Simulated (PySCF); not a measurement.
# MoF₆: a look at the electrons, part 2 of 4

For MoF₆, the scripts below analyse its density (charges, bond critical points, surface potential), measure its response to a uniform field, compute its lowest excited states, localise its valence orbitals and see where an electron leaves and enters.

PySCF 2.14.0; Gaussian basis, gas phase. Earlier steps stand in the parts before.

## (4) Response to an electric field (B3LYP/def2-svpd)

Input file input.py:

```python
import numpy as np
from pyscf import gto, scf, dft
from pyscf.scf import atom_ks, atom_hf
from scipy.linalg import block_diag

def solve(mol, dm0=None, hcore=None):
    mf = (dft.UKS if mol.spin else dft.RKS)(mol, xc='b3lyp')
    mf.grids.level = 3
    mf = mf.density_fit(auxbasis='def2-universal-jkfit')
    mf.conv_tol, mf.max_cycle = 1e-8, 80
    if hcore is not None:
        mf.get_hcore = lambda *args: hcore
    mf.kernel(dm0)
    if not mf.converged:
        mf = mf.newton().run(mf.mo_coeff, mf.mo_occ, max_cycle=30)
    assert mf.converged, 'SCF not converged'
    return mf

mol = gto.M(atom='''
F      1.08322    -0.65769    -1.18743
Mo    -0.00002     0.00000    -0.00001
F     -1.11570     0.43410    -1.25798
F     -1.08316     0.65767     1.18744
F      1.11567    -0.43405     1.25810
F      0.77331     1.54751    -0.15182
F     -0.77326    -1.54754     0.15171
''', basis='def2-svpd', ecp={'Mo': 'def2-svpd'}, charge=0, spin=0, verbose=4)
field = np.array([0.0, 0.01, 0.0])  # atomic units
mol.set_common_orig(mol.atom_charges() @ mol.atom_coords() / mol.atom_charges().sum())
mf = solve(mol)
out = dict(dm0=mf.make_rdm1(), d0=mf.dip_moment(unit='AU'), e0=mf.e_tot)
for name, sign in (('p', 1), ('m', -1)):
    h = mf.get_hcore() + sign * np.einsum('x,xij->ij', field, mol.intor('int1e_r'))
    mi = solve(mol, mf.make_rdm1(), h)
    out.update({'dm' + name: mi.make_rdm1(), 'd' + name: mi.dip_moment(unit='AU'), 'e' + name: mi.e_tot})
# spherically averaged free atoms, for the promolecule
atom_ks.AtomSphAverageRKS.init_guess_by_vsap = lambda self, mol=None: self.init_guess_by_minao(mol)  # core potentials
atm = atom_ks.get_atm_nrks(mol, xc='b3lyp')
pro = block_diag(*[(atm[a[0]][2] * atm[a[0]][3]) @ atm[a[0]][2].T for a in mol._atom])
np.savez('result.npz', pro=pro, **out)
```

Launch:

```bash
$ OMP_NUM_THREADS=1 python input.py
```

Log:

```text
[ENV] PYSCF_TMPDIR <dir>
[ENV] PYSCF_MAX_MEMORY 1650
[INPUT] verbose = 4
[INPUT] num. atoms = 7
[INPUT] num. electrons = 68
[INPUT] charge = 0
[INPUT] spin (= nelec alpha-beta = 2S) = 0
[INPUT] symmetry False subgroup None
[INPUT] Mole.unit = angstrom
[INPUT] Symbol           X                Y                Z      unit          X                Y                Z       unit  Magmom
[INPUT]  1 F      1.083220000000  -0.657690000000  -1.187430000000 AA    2.046989132651  -1.242853974865  -2.243917492092 Bohr   0.0
[INPUT]  2 Mo    -0.000020000000   0.000000000000  -0.000010000000 AA   -0.000037794522   0.000000000000  -0.000018897261 Bohr   0.0
[INPUT]  3 F     -1.115700000000   0.434100000000  -1.257980000000 AA   -2.108367437177   0.820330110674  -2.377237670180 Bohr   0.0
[INPUT]  4 F     -1.083160000000   0.657670000000   1.187440000000 AA   -2.046875749084   1.242816180343   2.243936389354 Bohr   0.0
[INPUT]  5 F      1.115670000000  -0.434050000000   1.258100000000 AA    2.108310745394  -0.820235624367   2.377464437315 Bohr   0.0
[INPUT]  6 F      0.773310000000   1.547510000000  -0.151820000000 AA    1.461344109387   2.924370075026  -0.286898220231 Bohr   0.0
[INPUT]  7 F     -0.773260000000  -1.547540000000   0.151710000000 AA   -1.461249623081  -2.924426766809   0.286690350358 Bohr   0.0

nuclear repulsion = 476.823862019316
number of shells = 66
number of NR pGTOs = 258
number of NR cGTOs = 172
basis = def2-svpd
ecp = {'Mo': 'def2-svpd'}

******** <class 'pyscf.df.df_jk.DFRKS'> ********
method = DFRKS
initial guess = minao
damping factor = 0
level_shift factor = 0
DIIS = <class 'pyscf.scf.diis.CDIIS'>
diis_start_cycle = 1
diis_space = 8
diis_damp = 0
SCF conv_tol = 1e-08
SCF conv_tol_grad = None
SCF max_cycles = 80
direct_scf = False
XC library pyscf.dft.libxc version 7.0.0
    S. Lehtola, C. Steigemann, M. J.T. Oliveira, and M. A.L. Marques.,  SoftwareX 7, 1–5 (2018)
XC functionals = b3lyp
    P. J. Stephens, F. J. Devlin, C. F. Chabalowski, and M. J. Frisch.,  J. Phys. Chem. 98, 11623 (1994)
radial grids:
    Treutler-Ahlrichs [JCP 102, 346 (1995); DOI:10.1063/1.469408] (M4) radial grids

becke partition: Becke, JCP 88, 2547 (1988); DOI:10.1063/1.454033
pruning grids: <function nwchem_prune at 0x7b2acce5b600>
grids dens level: 3
symmetrized grids: False
atomic radii adjust function: <function treutler_atomic_radii_adjust at 0x7b2acce5bba0>
small_rho_cutoff = 0
Set gradient conv threshold to 0.0001
Initial guess from minao.
tot grids = 108016
******** <class 'pyscf.df.df.DF'> ********
auxbasis = def2-universal-jkfit
init E= -659.706941841537
  HOMO = -0.722326166988739  LUMO = -0.368174030501961  gap/eV = 9.63697
cycle= 1 E= -666.579724765495  delta_E= -6.87  |g|= 1.58  |ddm|= 3.76
  HOMO = -0.352636748421934  LUMO = -0.280546749230526  gap/eV = 1.96167
cycle= 2 E= -663.657781660558  delta_E= 2.92  |g|= 4.49  |ddm|= 3.76
  HOMO = -0.42029771965018  LUMO = -0.128891340471817  gap/eV = 7.92957
cycle= 3 E= -666.989024841477  delta_E= -3.33  |g|= 0.326  |ddm|= 2.94
  HOMO = -0.466703206176351  LUMO = -0.199075012901984  gap/eV = 7.28253
cycle= 4 E= -667.006652688165  delta_E= -0.0176  |g|= 0.102  |ddm|= 0.427
  HOMO = -0.458971188966261  LUMO = -0.181015834498942  gap/eV = 7.56355
cycle= 5 E= -667.008791020349  delta_E= -0.00214  |g|= 0.0065  |ddm|= 0.0887
  HOMO = -0.459356908825781  LUMO = -0.180805196543921  gap/eV = 7.57978
cycle= 6 E= -667.008798228408  delta_E= -7.21e-06  |g|= 0.00112  |ddm|= 0.00678
  HOMO = -0.459411054020957  LUMO = -0.18085774961181  gap/eV = 7.57982
cycle= 7 E= -667.008798126702  delta_E= 1.02e-07  |g|= 0.00135  |ddm|= 0.00162
  HOMO = -0.459438788418136  LUMO = -0.180878801282486  gap/eV = 7.58000
cycle= 8 E= -667.0087984401  delta_E= -3.13e-07  |g|= 5.02e-05  |ddm|= 0.000927
  HOMO = -0.459438761460873  LUMO = -0.180880167768485  gap/eV = 7.57997
cycle= 9 E= -667.008798440276  delta_E= -1.76e-10  |g|= 3.84e-05  |ddm|= 4.84e-05
  HOMO = -0.459435230386758  LUMO = -0.180882505141282  gap/eV = 7.57981
Extra cycle  E= -667.008798439341  delta_E= 9.35e-10  |g|= 8.33e-05  |ddm|= 8.32e-05
converged SCF energy = -667.008798439341
Dipole moment(X, Y, Z, A.U.): -0.00032,  0.00005, -0.00011

******** <class 'pyscf.df.df_jk.DFRKS'> ********
method = DFRKS
initial guess = minao
damping factor = 0
level_shift factor = 0
DIIS = <class 'pyscf.scf.diis.CDIIS'>
diis_start_cycle = 1
diis_space = 8
diis_damp = 0
SCF conv_tol = 1e-08
SCF conv_tol_grad = None
SCF max_cycles = 80
direct_scf = False
XC library pyscf.dft.libxc version 7.0.0
    S. Lehtola, C. Steigemann, M. J.T. Oliveira, and M. A.L. Marques.,  SoftwareX 7, 1–5 (2018)
XC functionals = b3lyp
    P. J. Stephens, F. J. Devlin, C. F. Chabalowski, and M. J. Frisch.,  J. Phys. Chem. 98, 11623 (1994)
radial grids:
    Treutler-Ahlrichs [JCP 102, 346 (1995); DOI:10.1063/1.469408] (M4) radial grids

becke partition: Becke, JCP 88, 2547 (1988); DOI:10.1063/1.454033
pruning grids: <function nwchem_prune at 0x7b2acce5b600>
grids dens level: 3
symmetrized grids: False
atomic radii adjust function: <function treutler_atomic_radii_adjust at 0x7b2acce5bba0>
small_rho_cutoff = 0
Overwritten attributes  get_hcore  of <class 'pyscf.df.df_jk.DFRKS'>
Set gradient conv threshold to 0.0001
tot grids = 108016
******** <class 'pyscf.df.df.DF'> ********
auxbasis = def2-universal-jkfit
init E= -667.008798906046
  HOMO = -0.449179064380804  LUMO = -0.180838327714504  gap/eV = 7.30192
cycle= 1 E= -667.007996877669  delta_E= 0.000802  |g|= 0.123  |ddm|= 0.191
  HOMO = -0.454545442722528  LUMO = -0.179482971179821  gap/eV = 7.48483
cycle= 2 E= -666.99574602098  delta_E= 0.0123  |g|= 0.293  |ddm|= 0.31
  HOMO = -0.458359470851215  LUMO = -0.18104925477909  gap/eV = 7.54600
cycle= 3 E= -667.010961232686  delta_E= -0.0152  |g|= 0.0124  |ddm|=  0.2
  HOMO = -0.457767920721097  LUMO = -0.180998348629406  gap/eV = 7.53128
cycle= 4 E= -667.010988749591  delta_E= -2.75e-05  |g|= 0.00386  |ddm|= 0.0141
  HOMO = -0.45782966161592  LUMO = -0.18097806818201  gap/eV = 7.53352
cycle= 5 E= -667.010990712797  delta_E= -1.96e-06  |g|= 0.00189  |ddm|= 0.00353
  HOMO = -0.457749517356786  LUMO = -0.180960950473073  gap/eV = 7.53180
cycle= 6 E= -667.010991325533  delta_E= -6.13e-07  |g|= 0.000206  |ddm|= 0.00145
  HOMO = -0.457749797698249  LUMO = -0.180954903015211  gap/eV = 7.53197
cycle= 7 E= -667.010991326857  delta_E= -1.32e-09  |g|= 0.000184  |ddm|= 0.00026
  HOMO = -0.457751371407395  LUMO = -0.180956564830267  gap/eV = 7.53197
cycle= 8 E= -667.010991332686  delta_E= -5.83e-09  |g|= 1.81e-05  |ddm|= 0.000128
  HOMO = -0.457754473412222  LUMO = -0.180956335612676  gap/eV = 7.53206
Extra cycle  E= -667.010991332395  delta_E= 2.9e-10  |g|= 4.53e-05  |ddm|= 4.69e-05
converged SCF energy = -667.010991332395
Dipole moment(X, Y, Z, A.U.): -0.00036,  0.43857, -0.00012

******** <class 'pyscf.df.df_jk.DFRKS'> ********
method = DFRKS
initial guess = minao
damping factor = 0
level_shift factor = 0
DIIS = <class 'pyscf.scf.diis.CDIIS'>
diis_start_cycle = 1
diis_space = 8
diis_damp = 0
SCF conv_tol = 1e-08
SCF conv_tol_grad = None
SCF max_cycles = 80
direct_scf = False
XC library pyscf.dft.libxc version 7.0.0
    S. Lehtola, C. Steigemann, M. J.T. Oliveira, and M. A.L. Marques.,  SoftwareX 7, 1–5 (2018)
XC functionals = b3lyp
    P. J. Stephens, F. J. Devlin, C. F. Chabalowski, and M. J. Frisch.,  J. Phys. Chem. 98, 11623 (1994)
radial grids:
    Treutler-Ahlrichs [JCP 102, 346 (1995); DOI:10.1063/1.469408] (M4) radial grids

becke partition: Becke, JCP 88, 2547 (1988); DOI:10.1063/1.454033
pruning grids: <function nwchem_prune at 0x7b2acce5b600>
grids dens level: 3
symmetrized grids: False
atomic radii adjust function: <function treutler_atomic_radii_adjust at 0x7b2acce5bba0>
small_rho_cutoff = 0
Set gradient conv threshold to 0.0001
tot grids = 108016
******** <class 'pyscf.df.df.DF'> ********
auxbasis = def2-universal-jkfit
init E= -667.008797972635
  HOMO = -0.449178977069529  LUMO = -0.180838403826678  gap/eV = 7.30192
cycle= 1 E= -667.007996302943  delta_E= 0.000802  |g|= 0.123  |ddm|= 0.191
  HOMO = -0.454546498756296  LUMO = -0.179482827439731  gap/eV = 7.48486
cycle= 2 E= -666.995747524249  delta_E= 0.0122  |g|= 0.293  |ddm|= 0.31
  HOMO = -0.458358468344772  LUMO = -0.181049311223127  gap/eV = 7.54597
cycle= 3 E= -667.010960206877  delta_E= -0.0152  |g|= 0.0124  |ddm|=  0.2
  HOMO = -0.457767335579804  LUMO = -0.180997995563505  gap/eV = 7.53128
cycle= 4 E= -667.010987723037  delta_E= -2.75e-05  |g|= 0.00387  |ddm|= 0.0141
  HOMO = -0.457828796775311  LUMO = -0.180978123493078  gap/eV = 7.53349
cycle= 5 E= -667.010989691026  delta_E= -1.97e-06  |g|= 0.00189  |ddm|= 0.00353
  HOMO = -0.457748824888349  LUMO = -0.180960792622441  gap/eV = 7.53179
cycle= 6 E= -667.010990303913  delta_E= -6.13e-07  |g|= 0.000206  |ddm|= 0.00145
  HOMO = -0.457749057744518  LUMO = -0.180954799284583  gap/eV = 7.53196
cycle= 7 E= -667.010990305226  delta_E= -1.31e-09  |g|= 0.000184  |ddm|= 0.00026
  HOMO = -0.457750653030335  LUMO = -0.180956432419067  gap/eV = 7.53195
cycle= 8 E= -667.010990311067  delta_E= -5.84e-09  |g|= 1.81e-05  |ddm|= 0.000128
  HOMO = -0.457753751141252  LUMO = -0.180956211398964  gap/eV = 7.53204
Extra cycle  E= -667.01099031077  delta_E= 2.96e-10  |g|= 4.53e-05  |ddm|= 4.69e-05
converged SCF energy = -667.01099031077
Dipole moment(X, Y, Z, A.U.): -0.00032, -0.43847, -0.00013
Spherically averaged atomic KS for {'F', 'Mo'}

******** <class 'pyscf.scf.atom_ks.AtomSphAverageRKS'> ********
method = AtomSphAverageRKS
initial guess = vsap
damping factor = 0
level_shift factor = 0
diis_start_cycle = 1
diis_space = 12
SCF conv_tol = 1e-09
SCF conv_tol_grad = None
SCF max_cycles = 50
direct_scf = True
direct_scf_tol = 1e-13
XC library pyscf.dft.libxc version 7.0.0
    S. Lehtola, C. Steigemann, M. J.T. Oliveira, and M. A.L. Marques.,  SoftwareX 7, 1–5 (2018)
XC functionals = b3lyp
    P. J. Stephens, F. J. Devlin, C. F. Chabalowski, and M. J. Frisch.,  J. Phys. Chem. 98, 11623 (1994)
radial grids:
    Treutler-Ahlrichs [JCP 102, 346 (1995); DOI:10.1063/1.469408] (M4) radial grids

becke partition: Becke, JCP 88, 2547 (1988); DOI:10.1063/1.454033
pruning grids: <function nwchem_prune at 0x7b2acce5b600>
grids dens level: 3
symmetrized grids: False
atomic radii adjust function: <function treutler_atomic_radii_adjust at 0x7b2acce5bba0>
User specified grid scheme (100, 434)
small_rho_cutoff = 0
Set gradient conv threshold to 3.16228e-05
tot grids = 25232
init E= 377.266199679554
cycle= 1 E= 377.257352440123  delta_E= -0.00885  |g|=    0  |ddm|= 0.109
cycle= 2 E= 377.257391498026  delta_E= 3.91e-05  |g|=    0  |ddm|= 0.0402
cycle= 3 E= 377.257097421753  delta_E= -0.000294  |g|=    0  |ddm|= 0.0206
cycle= 4 E= 377.25709747506  delta_E= 5.33e-08  |g|=    0  |ddm|= 0.00148
cycle= 5 E= 377.257097099038  delta_E= -3.76e-07  |g|=    0  |ddm|= 0.000731
cycle= 6 E= 377.257097099112  delta_E= 7.39e-11  |g|=    0  |ddm|= 5.35e-05
Extra cycle  E= 377.257097099204  delta_E= 9.2e-11  |g|=    0  |ddm|= 5.87e-05
Atomic HF for atom  F  converged. SCF energy = 377.257097099204

******** <class 'pyscf.scf.atom_ks.AtomSphAverageRKS'> ********
method = AtomSphAverageRKS
initial guess = vsap
damping factor = 0
level_shift factor = 0
diis_start_cycle = 1
diis_space = 12
SCF conv_tol = 1e-09
SCF conv_tol_grad = None
SCF max_cycles = 50
direct_scf = True
direct_scf_tol = 1e-13
XC library pyscf.dft.libxc version 7.0.0
    S. Lehtola, C. Steigemann, M. J.T. Oliveira, and M. A.L. Marques.,  SoftwareX 7, 1–5 (2018)
XC functionals = b3lyp
    P. J. Stephens, F. J. Devlin, C. F. Chabalowski, and M. J. Frisch.,  J. Phys. Chem. 98, 11623 (1994)
radial grids:
    Treutler-Ahlrichs [JCP 102, 346 (1995); DOI:10.1063/1.469408] (M4) radial grids

becke partition: Becke, JCP 88, 2547 (1988); DOI:10.1063/1.454033
pruning grids: <function nwchem_prune at 0x7b2acce5b600>
grids dens level: 3
symmetrized grids: False
atomic radii adjust function: <function treutler_atomic_radii_adjust at 0x7b2acce5bba0>
User specified grid scheme (100, 434)
small_rho_cutoff = 0
Set gradient conv threshold to 3.16228e-05
tot grids = 23448
init E= 416.147960492713
cycle= 1 E= 409.038177253977  delta_E= -7.11  |g|=    0  |ddm|=  2.1
cycle= 2 E= 409.07543382318  delta_E= 0.0373  |g|=    0  |ddm|= 1.36
cycle= 3 E= 408.988394638053  delta_E= -0.087  |g|=    0  |ddm|= 0.599
cycle= 4 E= 408.98871730651  delta_E= 0.000323  |g|=    0  |ddm|= 0.143
cycle= 5 E= 408.987632722333  delta_E= -0.00108  |g|=    0  |ddm|= 0.0755
cycle= 6 E= 408.987636210837  delta_E= 3.49e-06  |g|=    0  |ddm|= 0.0151
cycle= 7 E= 408.987625353877  delta_E= -1.09e-05  |g|=    0  |ddm|= 0.00739
cycle= 8 E= 408.987625392281  delta_E= 3.84e-08  |g|=    0  |ddm|= 0.00155
cycle= 9 E= 408.987625272114  delta_E= -1.2e-07  |g|=    0  |ddm|= 0.00078
cycle= 10 E= 408.987625272539  delta_E= 4.25e-10  |g|=    0  |ddm|= 0.000164
Extra cycle  E= 408.987625273161  delta_E= 6.22e-10  |g|=    0  |ddm|= 0.000198
Atomic HF for atom  Mo  converged. SCF energy = 408.987625273161
```

Wall time 32 s (1 thread of Intel Xeon 6975P-C (Granite Rapids), shared host); peak memory 0.83 GiB.

## (5) Analysis of result.npz

Change of the density in a field of 0.51 V/Å.

The induced dipole is 1.11 D (along the field); α along this axis, from the fields in both directions, is 44 bohr³ (6.5 Å³).

Electrons gather most on F7 (Hirshfeld charge changes by −0.031 e) and leave F6 most (+0.032 e); 0.098 electrons are displaced in all.

(Continued in part 3 of 4.)
